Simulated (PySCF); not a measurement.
# SiF2 (SMILES F[Si]F): PBE/STO-6G

Aim: the energy change on altering one bond length of SiF2 at PBE/STO-6G, from 2 runs. Input form: a Python script.

Program for the calculation: PySCF 2.14.0.

8 further runs of the same task are left out: 8 set aside as unsound or not needed.

**What is known from experiment.**

The species is the free difluorosilylene molecule, with a singlet ground state, X ¹A₁. All values are taken from reference works.

Geometry offers the most direct comparison. Microwave spectroscopy gives an equilibrium Si–F distance of 1.590 Å and an equilibrium F–Si–F angle of 100.8° [5], which correspond to the minimum of a calculated potential surface. The effective r₀ angle is 101.0° [4]. The rotational constants A₀ = 1.021, B₀ = 0.294 and C₀ = 0.228 cm⁻¹ [4] belong to the ground vibrational level, so constants computed from a static geometry differ from them by vibrational averaging.

For the gas, the symmetric stretch is given as 853 cm⁻¹ and the bend as 344 cm⁻¹ [3]. A second compilation puts the bend at 345 cm⁻¹, listed with matrix data but possibly from gas-phase work, and the symmetric and antisymmetric stretches of the matrix-isolated molecule at 851.5 and 864.6 cm⁻¹ [2]. These are observed fundamentals. Harmonic frequencies should lie above them, by roughly 10 cm⁻¹ for the stretches and less for the bend. The matrix values also contain a shift due to the host, which a calculation on the free molecule leaves out.

The electric dipole moment of the singlet is 1.23 ± 0.02 D [1].

Two excited states have r₀ structures from electronic spectroscopy. The triplet ³B₁ has a bond length of 1.586 Å and an angle of 113.1°, and the singlet ¹B₁ has 1.601 Å and 115.9° [3]. The origin T₀₀ of the triplet lies 26319.478 cm⁻¹ above the ground state [3]. It connects the lowest vibrational levels of the two states, so its counterpart is the adiabatic energy difference corrected for the change in zero-point energy, not the vertical excitation energy. The singlet A ¹B₁ is excited from the ground state at 225 nm in laser-induced fluorescence on fluorine-containing plasmas [6]. That wavelength marks a vibronic transition and is likewise no measure of the vertical energy.

The enthalpy of formation is much less settled. The values for the gas are −638 ± 6 kJ/mol at 298 K [9], −619 ± 17 kJ/mol from tensimetric work [7], −587.85 kJ/mol [8] and −582 kJ/mol from transpiration measurements [7]. The first two agree within their uncertainties. The last two are older values and carry less weight. With 56 kJ/mol between the extremes, the set can expose a gross error in a computed enthalpy but cannot rank good methods.

The first ionisation energy of 11.29 ± 0.1 eV, from retarding-potential-difference electron impact [10], is an old threshold. Later values are lower, near 10.8 eV, and it is a poor target for calculation.

Sources

[1] a printed reference work, on gas-phase electric dipole moments of inorganic molecules
[2] a printed reference work, on vibrational frequencies of triatomic metal halides
[3] a printed reference work, on spectroscopy of triatomic heavy carbene analogs
[4] a printed reference work, on rotational constants and geometry of small molecules
[5] a printed reference work, on gas-phase molecular structures of inorganic molecules
[6] a printed reference work, on laser-induced fluorescence detection of plasma species
[7] a printed reference work, on structures and heats of formation of silylenes
[8] a printed reference work, on thermochemical and exergy tables of inorganic chemicals
[9] a printed reference work, on enthalpies of formation of free radicals
[10] a printed reference work, on ionization and appearance potentials of silicon compounds

The runs below aren't set against these values.

## (1) Starting point

SiF2: 3 atoms, total charge 0, spin state singlet. As SMILES, `F[Si]F`. The shape is that of a PBE0-D4/def2-TZVP optimisation.

Bond lengths: F1–Si2 1.602 Å, Si2–F3 1.602 Å. Angles: F1–Si2–F3 100.6°.

## (2) The energy at PBE/STO-6G

geometry.xyz reads:

```xyz
3
F2Si
F      0.166300     1.246800     0.229400
Si    -0.594900    -0.046400    -0.330100
F      0.428600    -1.200400     0.100700
```

calc.py reads:

```python
from pyscf import gto, dft

mol = gto.M(
    atom='geometry.xyz',
    basis='sto-6g',
    verbose=4,
    charge=0,
    max_memory=1860,
)

myscf = dft.RKS(mol)
myscf.xc = 'pbe'
myscf.grids.level = 5
myscf.conv_tol = 1e-10
myscf.kernel()
if not myscf.converged:
    myscf = myscf.newton().run(myscf.mo_coeff, myscf.mo_occ)

etot = myscf.e_tot
print('E(%s) = %.9f' % ('PBE', etot))
```

Command:

```bash
$ OMP_NUM_THREADS=1 python calc.py
```

Output:

```text
PySCF version 2.14.0

[INPUT] num. atoms = 3
[INPUT] num. electrons = 32
[INPUT] charge = 0
[INPUT] spin (= nelec alpha-beta = 2S) = 0
[INPUT] symmetry False subgroup None
[INPUT] Mole.unit = angstrom
[INPUT] Symbol           X                Y                Z      unit          X                Y                Z       unit  Magmom
[INPUT]  1 F      0.166300000000   1.246800000000   0.229400000000 AA    0.314261454515   2.356110532108   0.433503172975 Bohr   0.0
[INPUT]  2 Si    -0.594900000000  -0.046400000000  -0.330100000000 AA   -1.124198071504  -0.087683292180  -0.623798593719 Bohr   0.0
[INPUT]  3 F      0.428600000000  -1.200400000000   0.100700000000 AA    0.809936616989  -2.268427239928   0.190295420744 Bohr   0.0

nuclear repulsion = 100.658413652761
number of shells = 11
number of NR pGTOs = 114
number of NR cGTOs = 19
basis = sto-6g
ecp = {}

******** <class 'pyscf.dft.rks.RKS'> ********
method = RKS
initial guess = minao
damping factor = 0
level_shift factor = 0
DIIS = <class 'pyscf.scf.diis.CDIIS'>
diis_start_cycle = 1
diis_space = 8
diis_damp = 0
SCF conv_tol = 1e-10
SCF conv_tol_grad = None
SCF max_cycles = 50
direct_scf = True
direct_scf_tol = 1e-13
XC library pyscf.dft.libxc version 7.0.0
    S. Lehtola, C. Steigemann, M. J.T. Oliveira, and M. A.L. Marques.,  SoftwareX 7, 1–5 (2018)
XC functionals = pbe
    J. P. Perdew, K. Burke, and M. Ernzerhof.,  Phys. Rev. Lett. 77, 3865 (1996)
    J. P. Perdew, K. Burke, and M. Ernzerhof.,  Phys. Rev. Lett. 78, 1396 (1997)
    J. P. Perdew, K. Burke, and M. Ernzerhof.,  Phys. Rev. Lett. 77, 3865 (1996)
    J. P. Perdew, K. Burke, and M. Ernzerhof.,  Phys. Rev. Lett. 78, 1396 (1997)
radial grids:
    Treutler-Ahlrichs [JCP 102, 346 (1995); DOI:10.1063/1.469408] (M4) radial grids

becke partition: Becke, JCP 88, 2547 (1988); DOI:10.1063/1.454033
pruning grids: <function nwchem_prune>
grids dens level: 5
symmetrized grids: False
atomic radii adjust function: <function treutler_atomic_radii_adjust>
small_rho_cutoff = 0
Set gradient conv threshold to 1e-05
Initial guess from minao.
tot grids = 131312
init E= -486.839742943281
  HOMO = -0.252285808848613  LUMO = -0.0511859018252088  gap/eV = 5.47221
cycle= 1 E= -486.584359407904  delta_E= 0.255  |g|= 0.553  |ddm|= 2.13
  HOMO = 0.0530805638401385  LUMO = 0.125784860582614  gap/eV = 1.97838
cycle= 2 E= -485.914619195174  delta_E= 0.67  |g|= 1.47  |ddm|= 2.81
  HOMO = -0.061232130724197  LUMO = 0.0834090982886178  gap/eV = 3.93589
cycle= 3 E= -486.740158995885  delta_E= -0.826  |g|= 0.0462  |ddm|= 1.92
  HOMO = -0.0671162546208552  LUMO = 0.0794625909307108  gap/eV = 3.98861
cycle= 4 E= -486.740874698185  delta_E= -0.000716  |g|= 0.0113  |ddm|= 0.0467
  HOMO = -0.0675780545877105  LUMO = 0.0793368816512985  gap/eV = 3.99776
cycle= 5 E= -486.74092500872  delta_E= -5.03e-05  |g|= 0.00199  |ddm|= 0.0141
  HOMO = -0.0676497109585085  LUMO = 0.0794110576634475  gap/eV = 4.00173
cycle= 6 E= -486.740926258965  delta_E= -1.25e-06  |g|= 0.000959  |ddm|= 0.00349
  HOMO = -0.0676512817732278  LUMO = 0.0794189061128691  gap/eV = 4.00198
cycle= 7 E= -486.740926606926  delta_E= -3.48e-07  |g|= 0.000109  |ddm|= 0.00146
  HOMO = -0.0676443053495503  LUMO = 0.079419192341251  gap/eV = 4.00180
cycle= 8 E= -486.740926611869  delta_E= -4.94e-09  |g|= 4.82e-06  |ddm|= 0.000161
  HOMO = -0.0676441158133931  LUMO = 0.0794191826386991  gap/eV = 4.00180
cycle= 9 E= -486.740926611876  delta_E= -7.73e-12  |g|= 6.38e-08  |ddm|= 7.36e-06
  HOMO = -0.0676441169938476  LUMO = 0.0794191877942717  gap/eV = 4.00180
Extra cycle  E= -486.740926611877  delta_E= -7.96e-13  |g|= 1.21e-07  |ddm|= 3.42e-07
converged SCF energy = -486.740926611877
E(PBE) = -486.740926612
```

It took 2 s on 1 thread of Intel Xeon 6975P-C (Granite Rapids), shared host; peak memory 0.19 GiB.

## (3) The distorted shape at the same level

calc.py reads:

```python
from pyscf import gto, dft

system = gto.M(
    atom='''
F     -0.072541     2.792231     0.270696
Si    -1.511000     0.348437    -0.786606
F      0.809937    -2.268427     0.190295
''',
    verbose=4,
    unit='bohr',
    basis='sto-6g',
    max_memory=1860,
    charge=0,
)

myscf = dft.RKS(system)
myscf.xc = 'pbe'
myscf.grids.level = 5
myscf.conv_tol = 1e-10
myscf.kernel()
if not myscf.converged:
    myscf = myscf.newton().run(myscf.mo_coeff, myscf.mo_occ)

energy = myscf.e_tot
print('E = %.10f Eh' % energy)
```

Command:

```bash
$ OMP_NUM_THREADS=1 python calc.py
```

Output:

```text
PySCF version 2.14.0

[INPUT] num. atoms = 3
[INPUT] num. electrons = 32
[INPUT] charge = 0
[INPUT] spin (= nelec alpha-beta = 2S) = 0
[INPUT] symmetry False subgroup None
[INPUT] Mole.unit = bohr
[INPUT] Symbol           X                Y                Z      unit          X                Y                Z       unit  Magmom
[INPUT]  1 F     -0.038387044057   1.477585012824   0.143246154287 AA   -0.072541000000   2.792231000000   0.270696000000 Bohr   0.0
[INPUT]  2 Si    -0.799586765700   0.184384919841  -0.416253969173 AA   -1.511000000000   0.348437000000  -0.786606000000 Bohr   0.0
[INPUT]  3 F      0.428600202681  -1.200399873036   0.100699777352 AA    0.809937000000  -2.268427000000   0.190295000000 Bohr   0.0

nuclear repulsion = 92.094120418685
number of shells = 11
number of NR pGTOs = 114
number of NR cGTOs = 19
basis = sto-6g
ecp = {}

******** <class 'pyscf.dft.rks.RKS'> ********
method = RKS
initial guess = minao
damping factor = 0
level_shift factor = 0
DIIS = <class 'pyscf.scf.diis.CDIIS'>
diis_start_cycle = 1
diis_space = 8
diis_damp = 0
SCF conv_tol = 1e-10
SCF conv_tol_grad = None
SCF max_cycles = 50
direct_scf = True
direct_scf_tol = 1e-13
XC library pyscf.dft.libxc version 7.0.0
    S. Lehtola, C. Steigemann, M. J.T. Oliveira, and M. A.L. Marques.,  SoftwareX 7, 1–5 (2018)
XC functionals = pbe
    J. P. Perdew, K. Burke, and M. Ernzerhof.,  Phys. Rev. Lett. 77, 3865 (1996)
    J. P. Perdew, K. Burke, and M. Ernzerhof.,  Phys. Rev. Lett. 78, 1396 (1997)
    J. P. Perdew, K. Burke, and M. Ernzerhof.,  Phys. Rev. Lett. 77, 3865 (1996)
    J. P. Perdew, K. Burke, and M. Ernzerhof.,  Phys. Rev. Lett. 78, 1396 (1997)
radial grids:
    Treutler-Ahlrichs [JCP 102, 346 (1995); DOI:10.1063/1.469408] (M4) radial grids

becke partition: Becke, JCP 88, 2547 (1988); DOI:10.1063/1.454033
pruning grids: <function nwchem_prune>
grids dens level: 5
symmetrized grids: False
atomic radii adjust function: <function treutler_atomic_radii_adjust>
small_rho_cutoff = 0
Set gradient conv threshold to 1e-05
[... 1 set-up line as earlier in the session ...]
tot grids = 131312
init E= -486.619878222592
  HOMO = -0.270656341823755  LUMO = -0.0650993352242771  gap/eV = 5.59349
cycle= 1 E= -486.497137566961  delta_E= 0.123  |g|= 0.599  |ddm|=    2
  HOMO = 0.191096964921373  LUMO = 0.223633735952016  gap/eV = 0.88537
cycle= 2 E= -481.886645653493  delta_E= 4.61  |g|= 3.66  |ddm|= 4.48
  HOMO = 0.0219682379339699  LUMO = 0.0958594930668306  gap/eV = 2.01068
cycle= 3 E= -485.482963171799  delta_E= -3.6  |g|= 2.18  |ddm|= 3.84
  HOMO = 0.00403955733176964  LUMO = 0.0620906427919994  gap/eV = 1.57965
cycle= 4 E= -486.447253944446  delta_E= -0.964  |g|= 0.951  |ddm|= 2.19
  HOMO = -0.0186306103847851  LUMO = 0.0550684143080551  gap/eV = 2.00545
cycle= 5 E= -486.646609461736  delta_E= -0.199  |g|= 0.448  |ddm|= 0.541
  HOMO = -0.0523415082729134  LUMO = 0.0525446536086693  gap/eV = 2.85410
cycle= 6 E= -486.714045271003  delta_E= -0.0674  |g|= 0.048  |ddm|= 0.502
  HOMO = -0.0578783627061387  LUMO = 0.0533882349886443  gap/eV = 3.02772
cycle= 7 E= -486.714987824526  delta_E= -0.000943  |g|= 0.00455  |ddm|= 0.0783
  HOMO = -0.0574034877684469  LUMO = 0.0533047815829963  gap/eV = 3.01253
cycle= 8 E= -486.714996563961  delta_E= -8.74e-06  |g|= 0.00086  |ddm|= 0.00876
  HOMO = -0.0574743528060915  LUMO = 0.0533165820237648  gap/eV = 3.01477
cycle= 9 E= -486.714996857303  delta_E= -2.93e-07  |g|= 5.74e-05  |ddm|= 0.00132
  HOMO = -0.0574680914211589  LUMO = 0.0533171632970805  gap/eV = 3.01462
cycle= 10 E= -486.714996858817  delta_E= -1.51e-09  |g|= 3.14e-06  |ddm|= 0.000109
  HOMO = -0.0574676114482298  LUMO = 0.0533171685925429  gap/eV = 3.01461
cycle= 11 E= -486.714996858822  delta_E= -4.55e-12  |g|= 3.06e-07  |ddm|= 5.77e-06
  HOMO = -0.0574677753049925  LUMO = 0.0533171691752173  gap/eV = 3.01461
Extra cycle  E= -486.71499685882  delta_E= 1.48e-12  |g|= 1.3e-06  |ddm|= 2.51e-06
converged SCF energy = -486.71499685882
E = -486.7149968588 Eh
```

Wall time 2.2 s (1 thread of Intel Xeon 6975P-C (Granite Rapids), shared host); peak memory 0.19 GiB.

## (4) Outcome

Level: PBE/STO-6G.

| quantity | value |
| --- | --- |
| first shape: total energy | -486.74093 Eh |
| first shape: dipole moment | 0.01 D |
| first shape: HOMO energy | -1.84 eV |
| first shape: LUMO energy | 2.16 eV |
| first shape: HOMO–LUMO gap | 4.00 eV |
| distorted shape: total energy | -486.71500 Eh |
| distorted shape: dipole moment | 0.94 D |
| distorted shape: HOMO energy | -1.56 eV |
| distorted shape: LUMO energy | 1.45 eV |
| distorted shape: HOMO–LUMO gap | 3.01 eV |
| energy change with the Si2–F3 bond stretched from 1.602 to 1.922 Å | 0.706 eV |

**Reading.** With the Si2–F3 bond stretched from 1.602 to 1.922 Å the energy rises by 0.71 eV (68.1 kJ/mol). The first shape isn't relaxed at this level, so the change isn't measured from a minimum. The minimal basis adds a large error of its own. Mulliken charges (distorted shape) run from -0.20 on F3 to +0.39 on Si2; they depend strongly on the basis.
